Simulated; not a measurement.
# CdS: response to strain, displacements and fields, part 2 of 2

The task, for CdS: relax to small forces and stress, get the zone-centre modes, read the electric field gradients at the nuclei and get the elastic tensor.

DFT PBE, scalar-relativistic, plane waves, PAW. Earlier steps stand in the parts before.

## Step 5: Strained cells: the elastic tensor

Input file input.yaml:

```yaml
crystal:
  lattice:
    - [4.1969590831, 0.0, 0.0]
    - [-2.0984795415, 3.6346731846, 0.0]
    - [0.0, 0.0, 6.8279107253]
  atoms:
    - { symbol: Cd, position: [0.3333333333, 0.6666666667, -0.0008015527] }
    - { symbol: Cd, position: [0.6666666667, 0.3333333333, 0.4991984473] }
    - { symbol: S, position: [0.3333333333, 0.6666666667, 0.3758015527] }
    - { symbol: S, position: [0.6666666667, 0.3333333333, 0.8758015527] }
basis:
  ecutwfc: 420
kpoints:
  mp_grid: { grid: [6, 6, 4] }
hamiltonian:
  xc: pbe
scf:
  occupations: { method: fixed }
output:
  forces: true
  stress: true
  eigenvalues: true
  polarization: {}
elastic:
  mode: relaxed_ion
  stencil: two_point
```

Started as:

```
dft run input.yaml --threads 1 --pin off --max-ram 3072MiB --backend cpu --events-out ev --progress --plain --runs-dir out
```

What it wrote:

```text
Warning: RAYON_NUM_THREADS=1 ignored (pool sized by the plan → 1); use --threads N
Engine: dft, x86_64-unknown-linux-gnu
Pseudopotentials: kind: paw
Pseudopotential: Cd, paw, valence charge 20, recommended cutoff 420 eV (normal), Cd.paw
Pseudopotential: S, paw, valence charge 6, recommended cutoff 420 eV (normal), S.paw
Functional definition: PBE
  parameter kappa = 0.804
  parameter beta = 0.06672455060314922
  exchange = pbe_x(kappa = kappa, mu = beta*pi^2/3)
  correlation = pbe_c(beta = beta)
Crystal: 4 atoms, lattice volume = 104.157 Å³
Basis set: ecut = 420 eV, 1985 PW (Γ), exchange–correlation on 60×60×96 points (8 copies of the dense FFT grid, shifted against one another)
Bands: 32, of which v1, the nominal top of the filled ones, is band 26 counted from 1 (25 counted from 0)
Symmetry: 12 space group operations
Space group: P63mc (ITA 186), of the structure as read, at distance tolerance 4.7e-5 Å
k-points: 21 of 144 (time reversal used)
Non-local potential: Cd, projectors of the file, l = 0: 3, l = 1: 2, l = 2: 2, l = 3: 1
Non-local potential: S, projectors of the file, l = 0: 2, l = 1: 2, l = 2: 2
PAW form: soft (Blöchl's): semilocal exchange-correlation on the pseudo side does not see the compensation charge
PAW one-centre angular grid: Cd, 590 points (default); XC on 64 Gauss nodes
PAW one-centre angular grid: S, 110 points (default); XC on 64 Gauss nodes
Initial density: superposition of atomic densities (neutral atoms: chi_scale 0, normalization atom), corrected by the library's trained network
Initial wavefunctions: pseudopotential atomic-orbital guess
Functional: x = pbe(κ = 0.804, μ = 0.2195149727645171), c = pbe(β = 0.06672455060314922)
SCF iter   1: F=—  HF=-18315.658630 eV  |F-HF|=—  |Δ(HF+E_count)|=         —  Δρ=5.79e-4  dr2=5.05e-4  ethr=1.77e-3  ⟨swp⟩=4.9  Hψ=2274  notcnv=0  defer=82
preconditioner: auto → Resta (q_TF=auto, 2.430 Å⁻¹)  ε∞=4.6  [insulator: Δε(μ)=1.104 eV  Ē_g=11.481 eV  n_scr=22 (ndim 8)  ℏωp=21.8 eV  f_vac=0.143  ε∞_Penn≈4.6]
SCF iter   2: F=—  HF=-18315.660088 eV  |F-HF|=—  |Δ(HF+E_count)|=   1.46e-3  Δρ=3.14e-4  dr2=1.35e-4  ethr=9.71e-7  ⟨swp⟩=3.0  Hψ=1517  notcnv=0  defer=83
SCF iter   3: F=—  HF=-18315.660153 eV  |F-HF|=—  |Δ(HF+E_count)|=   6.55e-5  Δρ=1.06e-4  dr2=8.51e-6  ethr=2.59e-7  ⟨swp⟩=2.0  Hψ=1018  notcnv=0  defer=82
SCF iter   4: F=—  HF=-18315.660223 eV  |F-HF|=—  |Δ(HF+E_count)|=   6.95e-5  Δρ=4.85e-5  dr2=2.25e-6  ethr=1.64e-8  ⟨swp⟩=2.2  Hψ=974  notcnv=0  defer=40
SCF iter   5: F=—  HF=-18315.660218 eV  |F-HF|=—  |Δ(HF+E_count)|=   4.39e-6  Δρ=1.19e-5  dr2=2.09e-7  ethr=4.33e-9  ⟨swp⟩=2.0  Hψ=1014  notcnv=0  defer=36
SCF iter   6: F=—  HF=-18315.660218 eV  |F-HF|=—  |Δ(HF+E_count)|=   1.92e-7  Δρ=4.09e-6  dr2=2.73e-8  ethr=4.03e-10  ⟨swp⟩=2.0  Hψ=1014  notcnv=0  defer=36
SCF iter   7: F=—  HF=-18315.660219 eV  |F-HF|=—  |Δ(HF+E_count)|=   4.08e-8  Δρ=7.24e-7  dr2=6.25e-10  ethr=5.26e-11  ⟨swp⟩=2.0  Hψ=1008  notcnv=0  defer=36
SCF iter   8: F=—  HF=-18315.660219 eV  |F-HF|=—  |Δ(HF+E_count)|=   1.69e-9  Δρ=1.48e-7  dr2=3.29e-11  ethr=1.20e-12  ⟨swp⟩=2.0  Hψ=1014  notcnv=0  defer=36
SCF iter   9: F=—  HF=-18315.660219 eV  |F-HF|=—  |Δ(HF+E_count)|=  1.09e-10  Δρ=4.24e-8  dr2=2.92e-12  ethr=6.32e-14 (applied; sched 1.00e-12)  ⟨swp⟩=2.0  Hψ=989  notcnv=0  defer=36
SCF iter  10: F=—  HF=-18315.660219 eV  |F-HF|=—  |Δ(HF+E_count)|=  1.09e-11  Δρ=9.31e-9  dr2=1.07e-13  ethr=5.62e-15 (applied; sched 1.00e-12)  ⟨swp⟩=2.0  Hψ=1012  notcnv=0  defer=36
SCF iter  11: F=-18315.660219 eV  HF=-18315.660219 eV  |F-HF|=3.64e-12  |Δ(HF+E_count)|=  3.64e-12  Δρ=2.00e-9  dr2=6.38e-15  ethr=1.00e-12  ⟨swp⟩=9.0  Hψ=3020  notcnv=0
SCF 1 converged in 11 iterations: F = -18315.660219 eV  dr2 = 6.38e-15
relax step   1: F+E_penalty+E_count = -18315.66021853 eV  Δ(F+E_penalty+E_count) = +0.000e0 eV  max|allowed force component| = 2.179e-4 eV/Å  Δτ_max = 0.0000 Å  (11 SCF iters, accepted)
[... from here on, the SCF cycles and remarks between the steps are left out ...]
relax step   2: F+E_penalty+E_count = -18315.66021854 eV  Δ(F+E_penalty+E_count) = -9.761e-9 eV  max|allowed force component| = 8.596e-5 eV/Å  Δτ_max = 0.0000 Å  (9 SCF iters, accepted)
relax step   3: F+E_penalty+E_count = -18315.66021854 eV  Δ(F+E_penalty+E_count) = -1.786e-9 eV  max|allowed force component| = 2.971e-8 eV/Å  Δτ_max = 0.0000 Å  (7 SCF iters, accepted)
relax step   1: F+E_penalty+E_count = -18315.66009046 eV  Δ(F+E_penalty+E_count) = +0.000e0 eV  max|allowed force component| = 1.137e-2 eV/Å  Δτ_max = 0.0000 Å  (11 SCF iters, accepted)
relax step   2: F+E_penalty+E_count = -18315.66012118 eV  Δ(F+E_penalty+E_count) = -3.072e-5 eV  max|allowed force component| = 2.493e-3 eV/Å  Δτ_max = 0.0022 Å  (9 SCF iters, accepted)
relax step   3: F+E_penalty+E_count = -18315.66012398 eV  Δ(F+E_penalty+E_count) = -2.799e-6 eV  max|allowed force component| = 2.826e-4 eV/Å  Δτ_max = 0.0004 Å  (8 SCF iters, accepted)
relax step   4: F+E_penalty+E_count = -18315.66012407 eV  Δ(F+E_penalty+E_count) = -9.297e-8 eV  max|allowed force component| = 2.785e-5 eV/Å  Δτ_max = 0.0003 Å  (8 SCF iters, accepted)
relax step   1: F+E_penalty+E_count = -18315.66008937 eV  Δ(F+E_penalty+E_count) = +0.000e0 eV  max|allowed force component| = 1.111e-2 eV/Å  Δτ_max = 0.0000 Å  (11 SCF iters, accepted)
relax step   2: F+E_penalty+E_count = -18315.66011914 eV  Δ(F+E_penalty+E_count) = -2.977e-5 eV  max|allowed force component| = 2.407e-3 eV/Å  Δτ_max = 0.0022 Å  (9 SCF iters, accepted)
relax step   3: F+E_penalty+E_count = -18315.66012179 eV  Δ(F+E_penalty+E_count) = -2.657e-6 eV  max|allowed force component| = 2.887e-4 eV/Å  Δτ_max = 0.0004 Å  (8 SCF iters, accepted)
relax step   4: F+E_penalty+E_count = -18315.66012189 eV  Δ(F+E_penalty+E_count) = -9.298e-8 eV  max|allowed force component| = 2.487e-5 eV/Å  Δτ_max = 0.0003 Å  (8 SCF iters, accepted)
relax step   1: F+E_penalty+E_count = -18315.66008038 eV  Δ(F+E_penalty+E_count) = +0.000e0 eV  max|allowed force component| = 1.233e-2 eV/Å  Δτ_max = 0.0000 Å  (11 SCF iters, accepted)
relax step   2: F+E_penalty+E_count = -18315.66011108 eV  Δ(F+E_penalty+E_count) = -3.070e-5 eV  max|allowed force component| = 4.854e-3 eV/Å  Δτ_max = 0.0009 Å  (9 SCF iters, accepted)
relax step   3: F+E_penalty+E_count = -18315.66011675 eV  Δ(F+E_penalty+E_count) = -5.670e-6 eV  max|allowed force component| = 3.315e-5 eV/Å  Δτ_max = 0.0006 Å  (9 SCF iters, accepted)
relax step   1: F+E_penalty+E_count = -18315.66007059 eV  Δ(F+E_penalty+E_count) = +0.000e0 eV  max|allowed force component| = 1.180e-2 eV/Å  Δτ_max = 0.0000 Å  (11 SCF iters, accepted)
relax step   2: F+E_penalty+E_count = -18315.66009970 eV  Δ(F+E_penalty+E_count) = -2.910e-5 eV  max|allowed force component| = 4.666e-3 eV/Å  Δτ_max = 0.0009 Å  (9 SCF iters, accepted)
relax step   3: F+E_penalty+E_count = -18315.66010505 eV  Δ(F+E_penalty+E_count) = -5.358e-6 eV  max|allowed force component| = 3.179e-5 eV/Å  Δτ_max = 0.0006 Å  (9 SCF iters, accepted)
relax step   1: F+E_penalty+E_count = -18315.66019881 eV  Δ(F+E_penalty+E_count) = +0.000e0 eV  max|allowed force component| = 6.385e-3 eV/Å  Δτ_max = 0.0000 Å  (10 SCF iters, accepted)
relax step   2: F+E_penalty+E_count = -18315.66020675 eV  Δ(F+E_penalty+E_count) = -7.935e-6 eV  max|allowed force component| = 2.338e-3 eV/Å  Δτ_max = 0.0005 Å  (9 SCF iters, accepted)
relax step   3: F+E_penalty+E_count = -18315.66020798 eV  Δ(F+E_penalty+E_count) = -1.234e-6 eV  max|allowed force component| = 6.713e-6 eV/Å  Δτ_max = 0.0003 Å  (8 SCF iters, accepted)
relax step   1: F+E_penalty+E_count = -18315.66019881 eV  Δ(F+E_penalty+E_count) = +0.000e0 eV  max|allowed force component| = 6.385e-3 eV/Å  Δτ_max = 0.0000 Å  (10 SCF iters, accepted)
relax step   2: F+E_penalty+E_count = -18315.66020675 eV  Δ(F+E_penalty+E_count) = -7.935e-6 eV  max|allowed force component| = 2.338e-3 eV/Å  Δτ_max = 0.0005 Å  (9 SCF iters, accepted)
relax step   3: F+E_penalty+E_count = -18315.66020798 eV  Δ(F+E_penalty+E_count) = -1.234e-6 eV  max|allowed force component| = 6.713e-6 eV/Å  Δτ_max = 0.0003 Å  (8 SCF iters, accepted)
iter 1 solved again at ethr=1.66e-12 eV; its pass at ethr=3.10e-3 eV (dr2=8.64e-10 eV) is discarded
SCF iter   1: F=—  HF=-18315.660170 eV  |F-HF|=—  |Δ(HF+E_count)|=         —  Δρ=1.74e-6  dr2=1.03e-9  ethr=1.66e-12  ⟨swp⟩=2.2  Hψ=6053  notcnv=0  defer=84
SCF iter   2: F=—  HF=-18315.660208 eV  |F-HF|=—  |Δ(HF+E_count)|=   3.84e-5  Δρ=8.02e-7  dr2=2.31e-10  ethr=1.66e-12  ⟨swp⟩=3.0  Hψ=3471  notcnv=0  defer=84
SCF iter   3: F=—  HF=-18315.660208 eV  |F-HF|=—  |Δ(HF+E_count)|=  7.64e-11  Δρ=5.43e-7  dr2=1.00e-10  ethr=4.45e-13 (applied; sched 1.00e-12)  ⟨swp⟩=1.0  Hψ=1420  notcnv=0  defer=84
SCF iter   4: F=—  HF=-18315.660208 eV  |F-HF|=—  |Δ(HF+E_count)|=  4.37e-11  Δρ=3.66e-7  dr2=4.52e-11  ethr=1.93e-13 (applied; sched 1.00e-12)  ⟨swp⟩=1.0  Hψ=1420  notcnv=0  defer=84
SCF iter   5: F=—  HF=-18315.660208 eV  |F-HF|=—  |Δ(HF+E_count)|=  2.91e-11  Δρ=2.39e-7  dr2=1.93e-11  ethr=8.68e-14 (applied; sched 1.00e-12)  ⟨swp⟩=1.0  Hψ=1420  notcnv=0  defer=84
SCF iter   6: F=—  HF=-18315.660208 eV  |F-HF|=—  |Δ(HF+E_count)|=    0.00e0  Δρ=1.89e-7  dr2=1.21e-11  ethr=3.70e-14 (applied; sched 1.00e-12)  ⟨swp⟩=1.0  Hψ=1420  notcnv=0  defer=84
SCF iter   7: F=—  HF=-18315.660208 eV  |F-HF|=—  |Δ(HF+E_count)|=  1.09e-11  Δρ=1.30e-7  dr2=5.75e-12  ethr=2.33e-14 (applied; sched 1.00e-12)  ⟨swp⟩=1.0  Hψ=1420  notcnv=0  defer=84
SCF iter   8: F=—  HF=-18315.660208 eV  |F-HF|=—  |Δ(HF+E_count)|=  3.64e-12  Δρ=8.64e-8  dr2=2.54e-12  ethr=1.11e-14 (applied; sched 1.00e-12)  ⟨swp⟩=1.0  Hψ=1420  notcnv=0  defer=84
SCF iter   9: F=—  HF=-18315.660208 eV  |F-HF|=—  |Δ(HF+E_count)|=    0.00e0  Δρ=4.88e-8  dr2=8.11e-13  ethr=4.88e-15 (applied; sched 1.00e-12)  ⟨swp⟩=1.0  Hψ=1420  notcnv=0  defer=84
SCF iter  10: F=-18315.660208 eV  HF=-18315.660208 eV  |F-HF|=3.64e-12  |Δ(HF+E_count)|=    0.00e0  Δρ=3.30e-10  dr2=1.66e-16  ethr=1.00e-12  ⟨swp⟩=2.1  Hψ=5191  notcnv=0
SCF 30 converged in 10 iterations: F = -18315.660208 eV  dr2 = 1.66e-16
NSCF: frozen V_eff on 49 k-points
NSCF: frozen V_eff on 24 k-points
SCF converged after 10 iterations
Free energy (F): -18315.660219 eV
Harris-Foulkes:  -18315.660219 eV  (|F-HF|=3.64e-12)
Internal energy: -18315.660219 eV  (E = F + TS)
E sigma→0 (E₀):  -18315.660219 eV
Fermi energy:    6.243922 eV
--- Per-component energies (eV) ---
  E_band       = -1041.604419
  E_kinetic    = 1221.731286
  E_local      = -8177.824906  (includes V_loc(G=0)·N_el)
  E_nonlocal   = 124.440262
  E_hartree    = 3749.051345
  E_xc         = -546.797126
  E_vxc        = -616.863879  (∫ρ·V_xc dr)
  E_paw        = -9367.868587  (= ΣΔE_a)
  E_vpaw       = -1091.189903  (= ΣTr[D̂ρ^β])
  E_aug_tail   = 0.000030  (compensation charges beyond the density's cutoff)
  E_ewald      = -5318.392523
  E_smearing   = -0.000000  (= −TS)
  E_closure    = 0.000000  (closes the sum)
  Σ components = -18315.660219   (vs F -18315.660219, Δ=0.00e0)
--- Forces (eV/Å), atoms counted from 1 ---
  atom   1  Cd    -0.00000000     0.00000000     0.00000020
  atom   2  Cd     0.00000000     0.00000000     0.00000020
  atom   3  S     -0.00000000    -0.00000000     0.00000022
  atom   4  S      0.00000000     0.00000000     0.00000022
  max |Σ_I F_I| component: 8.47e-7 eV/Å
--- Stress (GPa, compression-positive) ---
       -0.003456       0.000000       0.000000
       -0.000000      -0.003456      -0.000000
        0.000000      -0.000000      -0.004603
  P = ⅓ Tr σ = -0.0038 GPa (-0.038 kbar)
--- Band table (eV; the first three rows and the last of 21) ---
  k-point 0: bands = ["-94.9689", "-94.9689", "-56.0410", "-56.0407", "-56.0407", "-56.0406", "-56.0406", "-56.0405", "-5.8396", "-5.4501", "-1.2988", "-1.2932", "-1.2932", "-1.2186", "-1.2186", "-0.9284", "-0.9284", "-0.8487", "-0.8487", "-0.5404", "2.1495", "5.5509", "5.5509", "6.2058", "6.2439", "6.2439", "7.3555", "8.9776", "12.7110", "12.7110", "13.0042", "13.7642"]
[... 3 lines left out ...]
--- Elastic constants: 3 strain directions × 2 members + reference (group order 12) ---
  dense FFT box of the reference and of every strained cell: 30×30×48
  strains applied: 11, 33, 23; error gains: componentwise 1.00 (the most a stress slope's error grows in a printed constant), spectral 1.41 (1 for all six strains in a standard setting)
  reference relaxed by the batch: 3 steps; max|allowed force component| 2.18e-4 eV/Å at the deck's positions, 2.97e-8 at the last accepted step, 1.29e-8 by the solve of record
  largest displacement 2.7e-5 Å; the constants are those of the deck's cell at these positions:
  atoms:
    - { symbol: Cd, position: [0.3333333333333333, 0.6666666666666666, -0.0008054347925338805] }
    - { symbol: Cd, position: [0.6666666666666665, 0.3333333333333333, 0.49919456520746613] }
    - { symbol: S, position: [0.3333333333333333, 0.6666666666666666, 0.37580543479253387] }
    - { symbol: S, position: [0.6666666666666665, 0.3333333333333333, 0.8758054347925339] }
  C = ∂σ_k/∂η_j (tension-positive GPa; Voigt order 11 22 33 23 13 12):
        77.893     44.389     37.215     -0.000     -0.000      0.000
        44.389     77.893     37.215     -0.000     -0.000      0.000
        37.208     37.208     85.813     -0.000     -0.000      0.000
        -0.000      0.000      0.000     15.037     -0.000     -0.000
         0.000      0.000      0.000     -0.000     15.037     -0.000
         0.000     -0.000     -0.000     -0.000     -0.000     16.752
  reference stress σ⁰ (GPa):      0.003      0.003      0.005      0.000     -0.000      0.000
  C* (energy form; C + prestress term) asymmetry max|C*_kj − C*_jk| = 6.353e-3 GPa — a small one proves nothing (zero by symmetry where the batch's group is 432, −43m or m−3m); a large one is finite-difference/SCF noise where every solve meets its electron count
  moduli (Voigt/Reuss/Hill, GPa): K = 53.25/53.25/53.25   G = 17.55/17.02/17.29   E = 46.79   ν = 0.354
  mechanically stable: yes (min eigenvalue of sym C = 15.04 GPa)
  e, the proper piezoelectric tensor (elastic.mode: relaxed_ion; C/m²; rows x y z; Voigt order 11 22 33 23 13 12):
       0.00000   -0.00000    0.00000    0.00000   -0.12875    0.00000
       0.00000   -0.00000    0.00000   -0.12875    0.00000    0.00000
      -0.17590   -0.17590    0.30986   -0.00000   -0.00000   -0.00000
  ±, each entry's uncertainty from the finite density of the strings (C/m²), an estimate: the size of the correction for it that the entry includes:
       0.00000    0.00000    0.00000    0.00000    0.00434    0.00000
       0.00000    0.00000    0.00000    0.00434    0.00000    0.00000
       0.00564    0.00564    0.00231    0.00000    0.00000    0.00000
  the group's symmetry takes up to 1.1e-7 C/m² out of the measured responses: error of the strings' finite density and of the mesh across them, as far as it breaks the symmetry (raise kpoints.mp_grid and any string_points); the largest step of a string from the reference is 0.018 rad
  strain η (Voigt 11):  stress-route row diagonal C_11 = 77.89 GPa, energy-path curvature d²(F+E_count+ΔE)/dδ²/Ω₀ = 77.85 GPa
         δ    σ_11 (GPa)             F (eV)   n_scf  n_hpsi   n_pw
    -2.000e-3      -0.1527      -18315.6601241      10   20777   2052   relax 4 steps, max|allowed force component| 2.79e-5 eV/Å
     2.000e-3       0.1588      -18315.6601219      10   20778   2056   relax 4 steps, max|allowed force component| 2.49e-5 eV/Å
  strain η (Voigt 33):  stress-route row diagonal C_33 = 85.81 GPa, energy-path curvature d²(F+E_count+ΔE)/dδ²/Ω₀ = 85.86 GPa
         δ    σ_33 (GPa)             F (eV)   n_scf  n_hpsi   n_pw
    -2.000e-3      -0.1673      -18315.6601167      10   11181   2056   relax 3 steps, max|allowed force component| 3.32e-5 eV/Å
     2.000e-3       0.1760      -18315.6601051      10   11488   2056   relax 3 steps, max|allowed force component| 3.18e-5 eV/Å
  strain η (Voigt 23):  stress-route row diagonal C_44 = 15.04 GPa, energy-path curvature d²(F+E_count+ΔE)/dδ²/Ω₀ = 15.06 GPa
         δ    σ_23 (GPa)             F (eV)   n_scf  n_hpsi   n_pw
    -2.000e-3      -0.0301      -18315.6602080      10   25044   2056   relax 3 steps, max|allowed force component| 6.71e-6 eV/Å
     2.000e-3       0.0301      -18315.6602080      10   25092   2056   relax 3 steps, max|allowed force component| 6.71e-6 eV/Å
--- Formal polarisation (Berry phase): one branch of a lattice of values; only differences between neighbouring runs are physical ---
  axis  mesh            electronic          ionic      p = total  spread (rad)  least overlap  resolved gap  δp at fixed H ≤   (phases in cycles; p mod 2; gap in eV; gap and δp judge the states as solved, not the mesh's step, its correction or the SCF's stop)
  b1    6×6×4          -0.00000000    26.00000000    26.00000000      0.000000         0.8289        1.1116           7.0e-6
  b2    6×6×4           0.00000000    26.00000000    26.00000000      0.000000         0.8289        1.1116           7.0e-6
  b3    6×6×4          -0.98695345    17.47744783    16.49049437      0.189811         0.8500        1.1116           4.0e-6
  quantum along a1:   0.08058919 e/Å² =   129.118118 µC/cm²
  quantum along a2:   0.08058919 e/Å² =   129.118118 µC/cm²
  quantum along a3:   0.13110821 e/Å² =   210.058513 µC/cm²
  P = (  0.52382974,   0.90729972,   1.08101961) e/Å² = (  839.267769,  1453.654417,  1731.984365) µC/cm²  (mod the quanta)
```

It took 6.7 min on 1 thread of Intel Xeon Platinum 8259CL at 2.50GHz (Skylake/Cascade Lake), shared host; peak memory 0.54 GiB.

Derived from the tensor and the density, 4.607 g/cm³, with v_l = √((B+4G/3)/ρ), v_t = √(G/ρ), v_m = [(2/v_t³+1/v_l³)/3]^(−1/3) and Θ = (ħ/k_B)·v_m·(6π²n/V)^(1/3):

| quantity | value |
| --- | --- |
| bulk modulus B | 53.2 GPa |
| shear modulus G | 17.3 GPa |
| B/G | 3.08 |
| universal anisotropy index | 0.16 |
| sound speeds v_l, v_t | 4070, 1937 m/s |
| Debye temperature Θ | 219 K |

Young's modulus by Cartesian direction:

```csv
direction,E (GPa)
"(1, 0, 0)",49
"(0, 1, 0)",49
"(0, 0, 1)",63
"(1, 1, 0)",49
"(1, 0, 1)",43
"(0, 1, 1)",43
"(1, 1, 1)",43
```

Proper relaxed-ion piezoelectric tensor e (C/m²; columns xx yy zz yz xz xy; signs follow the cell's orientation):

```
x    0.000  0.000  0.000  0.000 -0.129  0.000
y    0.000  0.000  0.000 -0.129  0.000  0.000
z   -0.176 -0.176  0.310  0.000  0.000  0.000
```

Strain coefficients d = e·C⁻¹ (pC/N):

```
x    0.0  0.0  0.0  0.0 -8.6  0.0
y    0.0  0.0  0.0 -8.6  0.0  0.0
z   -3.4 -3.4  6.6  0.0  0.0  0.0
```

## Step 6: Results

What follows sums up all 2 parts.

| quantity | value |
| --- | --- |
| largest V_zz, in size | 0.29 ×10²¹ V/m² at Cd |
| C11, C12, C44 (relaxed-ion) | 78, 44, 15 GPa |
| C33, C13, C66 (relaxed-ion) | 86, 37, 17 GPa |
| B, G, E (Hill) (relaxed-ion) | 53, 17, 47 GPa |
| Poisson ratio (relaxed-ion) | 0.35 |
| Debye temperature | 219 K |
| largest piezoelectric component e, in size (relaxed-ion) | 0.31 C/m² |

What this shows: 1 run did not end normally (timeout), so the aim is met only in part. The largest field gradient is at Cd1 (0.29 ×10²¹ V/m²); where the nucleus has a quadrupole moment, the product sets the coupling seen in NMR or NQR. η is zero at all sites: each lies on an axis of threefold or higher symmetry, or has no gradient. Spin-orbit coupling is left out, which matters for gradients at heavy nuclei. The tensor is positive definite (least eigenvalue 15 GPa), so the crystal resists every homogeneous strain. B/G = 3.08 lies over 1.75, which by Pugh's rule of thumb suggests ductile behaviour (a rule drawn from metals; insulators like this are brittle in practice); Young's modulus ranges from about 42 to 63 GPa with direction. Lacking a centre of inversion, it is piezoelectric, with |d| up to 8.6 pC/N. Against the measured lattice constant a of CdS, 4.1354 Å (300 K; a printed reference work, data compilation), the calculated 4.197 Å is off by +1.5 %. That is the cell relaxed with PBE. Against the measured lattice constant c of CdS, 6.712 Å (300 K; a printed reference work, data compilation), the calculated 6.828 Å is off by +1.7 %. The calculation is for a static lattice.
